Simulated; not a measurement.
# Ga2O3: lattice vibrations and screening, part 2 of 3

The task, for Ga2O3: relax to small forces and stress, get the zone-centre modes and read the electric field gradients at the nuclei.

DFT PBEsol, scalar-relativistic, plane waves, PAW. Earlier steps stand in the parts before.

### Step 3. Linear response at Γ

input.yaml: that of step 2 with these lines changed.

```diff
@@ -25,9 +25,8 @@
 output:
-  forces: true
-  stress: true
   eigenvalues: true
-relax:
-  adjacent_minimum: "off"
-  f_tol: 0.001
-  max_steps: 60
-  cell: { stress_tol: 0.01 }
+phonons:
+  method: dfpt
+  dielectric: true
+  rigid_motions: translations
+  raman: true
+  eigenvectors: true
```

On the command line:

```bash
$ dft run input.yaml --threads 4 --pin off --max-ram 10240MiB --backend cpu --events-out ev --progress --plain --runs-dir out
```

The program printed:

```text
Warning: RAYON_NUM_THREADS=4 ignored (pool sized by the plan → 4); use --threads N
Engine: dft, x86_64-unknown-linux-gnu
Pseudopotentials: kind: paw
Pseudopotential: Ga, paw, valence charge 13, recommended cutoff 420 eV (normal), Ga.paw
Pseudopotential: O, paw, valence charge 6, recommended cutoff 420 eV (normal), O.paw
Functional definition: PBEsol
  exchange = pbesol_x
  correlation = pbesol_c
Crystal: 10 atoms, lattice volume = 97.070 Å³
Basis set: ecut = 420 eV, 1899 PW (Γ), exchange–correlation on 72×72×72 points (8 copies of the dense FFT grid, shifted against one another)
Bands: 54, of which v1, the nominal top of the filled ones, is band 44 counted from 1 (43 counted from 0)
Symmetry: 12 space group operations
k-points: 112 of 216 (irreducible under 1 space group operation, time reversal used)
Non-local potential: Ga, projectors of the file, l = 0: 2, l = 1: 2, l = 2: 3, l = 3: 1
Non-local potential: O, projectors of the file, l = 0: 2, l = 1: 2, l = 2: 1
PAW form: soft (Blöchl's): semilocal exchange-correlation on the pseudo side does not see the compensation charge
PAW frozen core: Ga, regenerated for the run's functional, and the local potential with it (the file was generated under x = pbe(κ = 0.804, μ = 0.2195149727645171), c = pbe(β = 0.06672455060314922))
PAW frozen core: O, regenerated for the run's functional, and the local potential with it (the file was generated under x = pbe(κ = 0.804, μ = 0.2195149727645171), c = pbe(β = 0.06672455060314922))
PAW one-centre angular grid: Ga, 590 points (default); XC on 64 Gauss nodes
PAW one-centre angular grid: O, 110 points (default); XC on 64 Gauss nodes
Initial density: superposition of atomic densities (neutral atoms: chi_scale 0, normalization atom), corrected by the library's trained network
Initial wavefunctions: pseudopotential atomic-orbital guess
Functional: x = pbesol(κ = 0.804, μ = 0.12345679012345678), c = pbesol(β = 0.046)
SCF iter   1: F=—  HF=-18341.820888 eV  |F-HF|=—  |Δ(HF+E_count)|=         —  Δρ=1.73e-2  dr2=2.19e-1  ethr=1.77e-3  ⟨swp⟩=5.0  Hψ=19094  notcnv=0  defer=882
preconditioner: auto → Resta (q_TF=auto, 2.684 Å⁻¹)  ε∞=4.9  [insulator: Δε(μ)=2.562 eV  Ē_g=17.981 eV  n_scr=26 (ndim 8)  ℏωp=35.4 eV  f_vac=0.015  ε∞_Penn≈4.9]
SCF iter   2: F=—  HF=-18341.756030 eV  |F-HF|=—  |Δ(HF+E_count)|=   6.49e-2  Δρ=2.30e-3  dr2=2.70e-3  ethr=2.49e-4  ⟨swp⟩=2.0  Hψ=8744  notcnv=0  defer=889
SCF iter   3: F=—  HF=-18341.755997 eV  |F-HF|=—  |Δ(HF+E_count)|=   3.31e-5  Δρ=1.15e-3  dr2=6.91e-4  ethr=3.06e-6  ⟨swp⟩=2.0  Hψ=9275  notcnv=0  defer=892
SCF iter   4: F=—  HF=-18341.756128 eV  |F-HF|=—  |Δ(HF+E_count)|=   1.31e-4  Δρ=4.51e-4  dr2=1.21e-4  ethr=7.86e-7  ⟨swp⟩=2.4  Hψ=9779  notcnv=0  defer=699
SCF iter   5: F=—  HF=-18341.756079 eV  |F-HF|=—  |Δ(HF+E_count)|=   4.88e-5  Δρ=9.52e-5  dr2=8.29e-6  ethr=1.38e-7  ⟨swp⟩=2.7  Hψ=11366  notcnv=0  defer=493
SCF iter   6: F=—  HF=-18341.756087 eV  |F-HF|=—  |Δ(HF+E_count)|=   7.62e-6  Δρ=2.10e-5  dr2=2.86e-7  ethr=9.42e-9  ⟨swp⟩=2.0  Hψ=10500  notcnv=0  defer=477
SCF iter   7: F=—  HF=-18341.756087 eV  |F-HF|=—  |Δ(HF+E_count)|=   3.83e-7  Δρ=3.56e-6  dr2=1.23e-8  ethr=3.24e-10  ⟨swp⟩=2.2  Hψ=9419  notcnv=0  defer=476
SCF iter   8: F=—  HF=-18341.756087 eV  |F-HF|=—  |Δ(HF+E_count)|=   1.06e-8  Δρ=9.86e-7  dr2=1.04e-9  ethr=1.39e-11  ⟨swp⟩=2.9  Hψ=11962  notcnv=0  defer=476
SCF iter   9: F=-18341.756087 eV  HF=-18341.756087 eV  |F-HF|=0.00e0  |Δ(HF+E_count)|=  4.47e-10  Δρ=2.16e-7  dr2=4.10e-11  ethr=1.00e-12  ⟨swp⟩=13.0  Hψ=38354  notcnv=0
SCF 1 converged in 9 iterations: F = -18341.756087 eV  dr2 = 4.10e-11
NSCF: frozen V_eff on 6 k-points
DFPT response loops at Γ: preconditioner auto → Resta (q_TF=auto, 2.684 Å⁻¹)  ε∞=4.7 (no band partly filled); β = 1.00, the filter's whole step (`scf.mixing.beta` (0.50) is not read by the response loops at its default; to damp them type it under 1.00, their step now; it binds the ground state too); Broyden in place of MSR1
── the response to a field inside a basis, on 6×6×6 k-points: an SCF that follows is theirs, and a resumed run solves both again ──
Bands: 45, of which v1, the nominal top of the filled ones, is band 44 counted from 1 (43 counted from 0)
k-points: 28
Initial density: handed on by an earlier stage of this run
Initial wavefunctions: pseudopotential atomic-orbital guess (no wavefunctions were taken with the density)
Eigensolver: Dense (28 Hₖ)
SCF iter   1: F=—  HF=-18341.401171 eV  |F-HF|=—  |Δ(HF+E_count)|=         —  Δρ=8.12e-4  dr2=1.71e-4  ethr=1.00e-1
preconditioner: auto → Resta (q_TF=auto, 2.684 Å⁻¹)  ε∞=6.8  [insulator: Δε(μ)=2.794 eV  Ē_g=14.667 eV  n_scr=26 (ndim 8)  ℏωp=35.4 eV  f_vac=0.014  ε∞_Penn≈6.8]
SCF iter   2: F=—  HF=-18341.401255 eV  |F-HF|=—  |Δ(HF+E_count)|=   8.34e-5  Δρ=4.41e-4  dr2=5.17e-5  ethr=1.95e-7
SCF iter   3: F=—  HF=-18341.401298 eV  |F-HF|=—  |Δ(HF+E_count)|=   4.37e-5  Δρ=9.69e-5  dr2=5.49e-6  ethr=5.87e-8
SCF iter   4: F=—  HF=-18341.401295 eV  |F-HF|=—  |Δ(HF+E_count)|=   3.22e-6  Δρ=2.74e-5  dr2=4.83e-7  ethr=6.24e-9
SCF iter   5: F=—  HF=-18341.401296 eV  |F-HF|=—  |Δ(HF+E_count)|=   4.21e-7  Δρ=1.24e-5  dr2=1.58e-7  ethr=5.48e-10
SCF iter   6: F=—  HF=-18341.401296 eV  |F-HF|=—  |Δ(HF+E_count)|=   5.80e-9  Δρ=2.79e-6  dr2=1.07e-8  ethr=1.80e-10
SCF iter   7: F=—  HF=-18341.401296 eV  |F-HF|=—  |Δ(HF+E_count)|=   2.56e-9  Δρ=6.48e-7  dr2=5.51e-10  ethr=1.22e-11
SCF iter   8: F=-18341.401296 eV  HF=-18341.401296 eV  |F-HF|=1.46e-11  |Δ(HF+E_count)|=  1.31e-10  Δρ=1.34e-7  dr2=2.33e-11  ethr=1.00e-12
SCF 1 converged in 8 iterations: F = -18341.401296 eV  dr2 = 2.33e-11
DFPT response loops at Γ: preconditioner auto → Resta (q_TF=auto, 2.684 Å⁻¹)  ε∞=4.6 (no band partly filled); β = 1.00, the filter's whole step (`scf.mixing.beta` (0.50) is not read by the response loops at its default; to damp them type it under 1.00, their step now; it binds the ground state too); Broyden in place of MSR1
DFPT response loops at Γ: mixed as the last ones told, above
SCF converged after 9 iterations
Free energy (F): -18341.756087 eV
Harris-Foulkes:  -18341.756087 eV  (|F-HF|=0.00e0)
Internal energy: -18341.756087 eV  (E = F + TS)
E sigma→0 (E₀):  -18341.756087 eV
Fermi energy:    8.994327 eV
--- Per-component energies (eV) ---
  E_band       = -5.556428
  E_kinetic    = 1518.891545
  E_local      = -8529.641688  (includes V_loc(G=0)·N_el)
  E_nonlocal   = 2029.025918
  E_hartree    = 3846.312151
  E_xc         = -705.554458
  E_vxc        = -788.042740  (∫ρ·V_xc dr)
  E_paw        = -8753.100666  (= ΣΔE_a)
  E_vpaw       = -1928.428105  (= ΣTr[D̂ρ^β])
  E_aug_tail   = 0.014500  (compensation charges beyond the density's cutoff)
  E_ewald      = -7751.367029
  E_core_change = 3.663639  (= ΣΔE_core)
  E_smearing   = -0.000000  (= −TS)
  E_closure    = -0.000000  (closes the sum)
  Σ components = -18341.756087   (vs F -18341.756087, Δ=0.00e0)
--- Band table (eV; the first three rows and the last of 112) ---
  k-point 0: bands = ["-9.9276", "-7.9078", "-7.9078", "-7.8735", "-7.8539", "-7.8539", "-3.6928", "-3.6928", "-3.6008", "-3.6008", "-3.5293", "-3.5004", "-3.4536", "-3.4536", "-3.4158", "-3.4158", "-3.3612", "-3.3612", "-3.2860", "-3.2844", "-3.2844", "-3.2792", "-3.0388", "-3.0388", "-2.4243", "-2.4243", "1.7394", "2.4062", "3.6811", "3.6811", "4.7003", "5.0186", "5.3599", "5.3599", "5.6620", "7.9754", "7.9754", "8.4528", "8.4528", "8.6551", "8.6732", "8.6732", "8.7374", "8.7374", "11.6910", "15.5747", "15.6579", "17.7576", "19.0137", "19.0137", "19.1975", "19.7656", "19.9717", "19.9717"]
  k-point 1: bands = ["-9.8011", "-8.0380", "-7.9199", "-7.9138", "-7.8658", "-7.8406", "-3.6781", "-3.6752", "-3.5985", "-3.5929", "-3.5296", "-3.5012", "-3.4466", "-3.4447", "-3.4285", "-3.4222", "-3.3727", "-3.3656", "-3.2995", "-3.2850", "-3.2823", "-3.2243", "-3.0738", "-3.0352", "-2.5417", "-2.4629", "1.9029", "2.3719", "3.2979", "4.1883", "4.3681", "5.1732", "5.6265", "5.9924", "6.2697", "7.2102", "7.8545", "7.9597", "8.2205", "8.4296", "8.4597", "8.5423", "8.8046", "8.9173", "12.5474", "15.4752", "16.0257", "17.3943", "18.1440", "18.7381", "19.7230", "19.7749", "20.4630", "20.5890"]
  k-point 2: bands = ["-9.4465", "-8.4217", "-7.9527", "-7.9397", "-7.8761", "-7.8558", "-3.6520", "-3.6299", "-3.5815", "-3.5754", "-3.5280", "-3.5093", "-3.4649", "-3.4600", "-3.4253", "-3.4224", "-3.3826", "-3.3682", "-3.3247", "-3.2880", "-3.2793", "-3.1774", "-3.0597", "-3.0099", "-2.7544", "-2.5967", "2.2088", "2.7095", "2.7772", "4.2641", "4.9481", "5.6480", "5.7463", "6.4309", "6.8174", "6.9667", "7.2879", "7.3402", "7.9889", "8.0301", "8.2595", "8.3407", "8.7972", "8.9349", "14.0312", "15.3496", "16.0087", "16.6180", "18.0597", "18.3606", "19.6192", "20.1969", "20.4439", "20.8338"]
  k-point 111: bands = ["-9.0323", "-9.0323", "-7.8837", "-7.8837", "-7.8837", "-7.8837", "-3.6071", "-3.6071", "-3.6071", "-3.6071", "-3.5915", "-3.5915", "-3.4662", "-3.4662", "-3.4662", "-3.4662", "-3.2983", "-3.2983", "-3.2983", "-3.2983", "-3.2204", "-3.2204", "-2.8257", "-2.8257", "-2.8257", "-2.8257", "2.7294", "2.7294", "4.5579", "4.5579", "5.0430", "5.0430", "5.0430", "5.0430", "6.4792", "6.4792", "7.4962", "7.4962", "7.4962", "7.4962", "8.6897", "8.6897", "8.6897", "8.6897", "14.7528", "14.7528", "16.7425", "16.7425", "18.2922", "18.2922", "20.3886", "20.3886", "20.3886", "20.3886"]
--- Phonons (Γ-DFPT): 5 representative perturbations + reference, on 112 of 216 k-points (Σ response iterations 22) ---
  k mesh reduced under 1 symmetry operation, with k and −k counted as one. Each operation leaves every solved perturbation unchanged. A smaller set is not considered because the run solves the response to a homogeneous field
  ASR residual: 9.991e-5 → 0.000e0 eV/Å²; symmetrization residual: 9.473e-6 eV/Å²
  ASR residual per site (eV/Å²): 9.99e-5 9.99e-5 9.99e-5 9.99e-5 9.02e-5 8.84e-5 8.84e-5 9.02e-5 8.84e-5 8.84e-5
  Γ frequencies (cm⁻¹): 0.00 0.00 0.00 152.22 208.02 216.43 216.43 228.91 228.91 265.54 279.67 279.67 314.41 314.41 323.55 323.55 327.88 416.25 416.25 453.83 453.83 455.97 519.82 543.58 543.58 546.49 597.60 658.24 658.24 671.46
  ε∞ (high-frequency dielectric tensor):
        4.482773    -0.000000    -0.000000
       -0.000000     4.482773    -0.000000
       -0.000000    -0.000000     4.351438
  ε⁰ (static dielectric tensor: ions relaxed, cell fixed):
       13.061968    -0.000000     0.000000
       -0.000000    13.061968     0.000000
        0.000000     0.000000    18.853903
  ε⁰ − ε∞ (ionic part):
        8.579195    -0.000000     0.000000
       -0.000000     8.579195     0.000000
        0.000000     0.000000    14.502465
  softest optical mode at Γ: 152.22 cm⁻¹; the repairs (sum rule, projections) moved no ω² at Γ by more than (2.53 cm⁻¹)²
  Born effective charges Z* (e; rows j = field, columns β = displacement):
    site 0:
         3.31164   -0.05082    0.00000
         0.05082    3.31164   -0.00000
        -0.00000   -0.00000    3.24896
    site 1:
         3.31164    0.05082   -0.00000
        -0.05082    3.31164   -0.00000
         0.00000   -0.00000    3.24896
    site 2:
         3.31164   -0.05082    0.00000
         0.05082    3.31164   -0.00000
        -0.00000   -0.00000    3.24896
    site 3:
         3.31164    0.05082   -0.00000
        -0.05082    3.31164   -0.00000
         0.00000   -0.00000    3.24896
    site 4:
        -2.31844   -0.00000    0.00000
        -0.00000   -2.09709    0.38480
         0.00000    0.54698   -2.16597
    site 5:
        -2.15242    0.09585   -0.33324
         0.09585   -2.26310   -0.19240
        -0.47370   -0.27349   -2.16597
    site 6:
        -2.15242   -0.09585    0.33324
        -0.09585   -2.26310   -0.19240
         0.47370   -0.27349   -2.16597
    site 7:
        -2.31844   -0.00000    0.00000
        -0.00000   -2.09709    0.38480
         0.00000    0.54698   -2.16597
    site 8:
        -2.15242    0.09585   -0.33324
         0.09585   -2.26310   -0.19240
        -0.47370   -0.27349   -2.16597
    site 9:
        -2.15242   -0.09585    0.33324
        -0.09585   -2.26310   -0.19240
         0.47370   -0.27349   -2.16597
  Z* charge neutrality: 1.155e-2 e pre-enforcement
  solved inside a basis spanned on kpoints, on 6×6×6 k-points transformed towards the longest dipole: ε∞ is read to err by 2.1e-2, Z* by 1.9e-2 e (field_mesh: kpoints solves on kpoints); Z* is corrected for what the basis lacks
  Raman tensors (in the event stream and the table raman_tensors.tsv): an entry may err by 4.7e-2 Å², one of the second-order susceptibility by 4.4e-19 pm/V (basis, points and sum rule); their sum over the sites missed zero by 4.441e-16 Å² ahead of its enforcement
  optical modes at Γ without the LO–TO term, one row a degenerate level:
      ω (cm⁻¹)  modes    IR ((D/Å)²/amu)  static Raman (Å⁴/amu)  depolarisation
        152.22      1             0.0000                 0.0000               —
        208.02      1             0.0000                 2.5538           0.021
        216.43      2             0.0020                 0.0000               —
        228.91      2             0.0000                 0.0503           0.750
        265.54      1            42.7923                 0.0000               —
        279.67      2             0.0000                 3.4114           0.750
        314.41      2             0.0000                 0.5409           0.750
        323.55      2            48.1649                 0.0000               —
        327.88      1             0.0000                 0.0000               —
        416.25      2             0.0000                 5.2266           0.750
        453.83      2            64.5895                 0.0000               —
        455.97      1             0.0000                 0.0000               —
        519.82      1            14.3583                 0.0000               —
        543.58      2             2.1188                 0.0000               —
        546.49      1             0.0000                13.0650           0.740
        597.60      1             0.0000                 0.0000               —
        658.24      2             0.0000                 9.1875           0.750
        671.46      1             0.0000                 0.0000               —
  optical modes at Γ + LO–TO along q̂ = [1.0000, 0.0000, 0.0000]:
      ω (cm⁻¹)  modes    IR ((D/Å)²/amu)  static Raman (Å⁴/amu)  depolarisation
        152.22      1             0.0000                 0.0000               —
        208.02      1             0.0000                 2.5538           0.021
        216.43      1             0.0010                 0.0000               —
        216.44      1             0.0001                 0.0000               —
        228.91      2             0.0000                 0.0503           0.750
        265.54      1            42.7923                 0.0000               —
        279.67      2             0.0000                 3.4114           0.750
        314.41      2             0.0000                 0.5409           0.750
        323.55      1            24.0825                 0.0000               —
        327.88      1             0.0000                 0.0000               —
        373.25      1             1.5195                 0.0000               —
        416.25      2             0.0000                 5.2266           0.750
        453.83      1            32.2948                 0.0000               —
        455.97      1             0.0000                 0.0000               —
        519.82      1            14.3583                 0.0000               —
        540.32      1             0.4620                 0.0000               —
        543.58      1             1.0594                 0.0000               —
        546.49      1             0.0000                13.0650           0.740
        597.60      1             0.0000                 0.0000               —
        658.24      2             0.0000                 9.1875           0.750
        671.46      1             0.0000                 0.0000               —
        675.56      1            55.4560                 0.0000               —
  optical modes at Γ + LO–TO along q̂ = [0.0000, 1.0000, 0.0000]:
      ω (cm⁻¹)  modes    IR ((D/Å)²/amu)  static Raman (Å⁴/amu)  depolarisation
        152.22      1             0.0000                 0.0000               —
        208.02      1             0.0000                 2.5538           0.021
        216.43      1             0.0010                 0.0000               —
        216.44      1             0.0001                 0.0000               —
        228.91      2             0.0000                 0.0503           0.750
        265.54      1            42.7923                 0.0000               —
        279.67      2             0.0000                 3.4114           0.750
        314.41      2             0.0000                 0.5409           0.750
        323.55      1            24.0825                 0.0000               —
        327.88      1             0.0000                 0.0000               —
        373.25      1             1.5195                 0.0000               —
        416.25      2             0.0000                 5.2266           0.750
        453.83      1            32.2948                 0.0000               —
        455.97      1             0.0000                 0.0000               —
        519.82      1            14.3583                 0.0000               —
        540.32      1             0.4620                 0.0000               —
        543.58      1             1.0594                 0.0000               —
        546.49      1             0.0000                13.0650           0.740
        597.60      1             0.0000                 0.0000               —
        658.24      2             0.0000                 9.1875           0.750
        671.46      1             0.0000                 0.0000               —
        675.56      1            55.4560                 0.0000               —
  optical modes at Γ + LO–TO along q̂ = [0.0000, 0.0000, 1.0000]:
      ω (cm⁻¹)  modes    IR ((D/Å)²/amu)  static Raman (Å⁴/amu)  depolarisation
        152.22      1             0.0000                 0.0000               —
        208.02      1             0.0000                 2.5538           0.021
        216.43      2             0.0020                 0.0000               —
        228.91      2             0.0000                 0.0503           0.750
        279.67      2             0.0000                 3.4114           0.750
        314.41      2             0.0000                 0.5409           0.750
        323.55      2            48.1649                 0.0000               —
        327.88      1             0.0000                 0.0000               —
        416.25      2             0.0000                 5.2266           0.750
        431.72      1             7.4990                 0.0000               —
        453.83      2            64.5895                 0.0000               —
        455.97      1             0.0000                 0.0000               —
        543.58      2             2.1188                 0.0000               —
        546.49      1             0.0000                13.0650           0.740
        597.60      1             0.0000                 0.0000               —
        658.24      2             0.0000                 9.1875           0.750
        665.52      1            49.6516                 0.0000               —
        671.46      1             0.0000                 0.0000               —
```

Run time: 4.7 min. Hardware: 4 threads of Intel Xeon Platinum 8488C (Sapphire Rapids), shared host; peak memory 2.9 GiB.

The optical modes at Γ, the three translations left out and without the macroscopic field of LO modes (i: imaginary):

| cm⁻¹ | THz | modes | IR intensity ((D/Å)²/amu) | Raman activity (Å⁴/amu) |
| --- | --- | --- | --- | --- |
| 152 | 4.56 | 1 | 0.00 | 0.0 |
| 208 | 6.24 | 1 | 0.00 | 2.6 |
| 216 | 6.49 | 2 | 0.00 | 0.0 |
| 229 | 6.86 | 2 | 0.00 | 0.1 |
| 266 | 7.96 | 1 | 42.79 | 0.0 |
| 280 | 8.38 | 2 | 0.00 | 3.4 |
| 314 | 9.43 | 2 | 0.00 | 0.5 |
| 324 | 9.70 | 2 | 48.16 | 0.0 |
| 328 | 9.83 | 1 | 0.00 | 0.0 |
| 416 | 12.48 | 2 | 0.00 | 5.2 |
| 454 | 13.61 | 2 | 64.59 | 0.0 |
| 456 | 13.67 | 1 | 0.00 | 0.0 |
| 520 | 15.58 | 1 | 14.36 | 0.0 |
| 544 | 16.30 | 2 | 2.12 | 0.0 |
| 546 | 16.38 | 1 | 0.00 | 13.1 |
| 598 | 17.92 | 1 | 0.00 | 0.0 |
| 658 | 19.73 | 2 | 0.00 | 9.2 |
| 671 | 20.13 | 1 | 0.00 | 0.0 |

Displacements in the lowest optical mode (152 cm⁻¹), eigenvector over the root of the mass, scaled so that the longest move is 1.

| atom | x | y | z |
| --- | --- | --- | --- |
| Ga1 | 0.00 | 0.00 | -1.00 |
| Ga2 | 0.00 | 0.00 | -1.00 |
| Ga3 | 0.00 | 0.00 | 1.00 |
| Ga4 | 0.00 | 0.00 | 1.00 |
| O5 | 0.00 | -0.20 | -0.02 |
| O6 | 0.17 | 0.10 | -0.02 |
| O7 | -0.17 | 0.10 | -0.02 |
| O8 | 0.00 | 0.20 | 0.02 |
| O9 | -0.17 | -0.10 | 0.02 |
| O10 | 0.17 | -0.10 | 0.02 |

Displacements in the highest mode (671 cm⁻¹), eigenvector over the root of the mass, scaled so that the longest move is 1.

| atom | x | y | z |
| --- | --- | --- | --- |
| Ga1 | 0.00 | 0.00 | -0.04 |
| Ga2 | 0.00 | 0.00 | -0.04 |
| Ga3 | 0.00 | 0.00 | 0.04 |
| Ga4 | 0.00 | 0.00 | 0.04 |
| O5 | 0.00 | 0.65 | -0.76 |
| O6 | -0.56 | -0.33 | -0.76 |
| O7 | 0.56 | -0.33 | -0.76 |
| O8 | 0.00 | -0.65 | 0.76 |
| O9 | 0.56 | 0.33 | 0.76 |
| O10 | -0.56 | 0.33 | 0.76 |

Diagonal Born charges in e, distinct sites:

| atom | Z*xx | Z*yy | Z*zz | mean |
| --- | --- | --- | --- | --- |
| Ga1 | 3.31 | 3.31 | 3.25 | 3.29 |
| O5 | -2.32 | -2.10 | -2.17 | -2.19 |

Each polar mode adds Δε = (4.92064×10⁷/V)·S/ν² along z (S its oscillator strength in e²/amu, ν in cm⁻¹, V = 97.07 Å³):

| ν (cm⁻¹) | S_zz | Δε |
| --- | --- | --- |
| 265.5 | 1.8548 | 13.33 |
| 519.8 | 0.6224 | 1.17 |

The sum is 14.50; with ε∞,zz = 4.35 that makes 18.85, and the run's static tensor has 18.85.

For a wave vector along z the longitudinal modes lie at 432, 666 cm⁻¹. The Lyddane–Sachs–Teller product Π(ν_LO/ν_TO)² = 4.33 matches ε0/ε∞ = 4.33.

(Continued in part 3 of 3.)
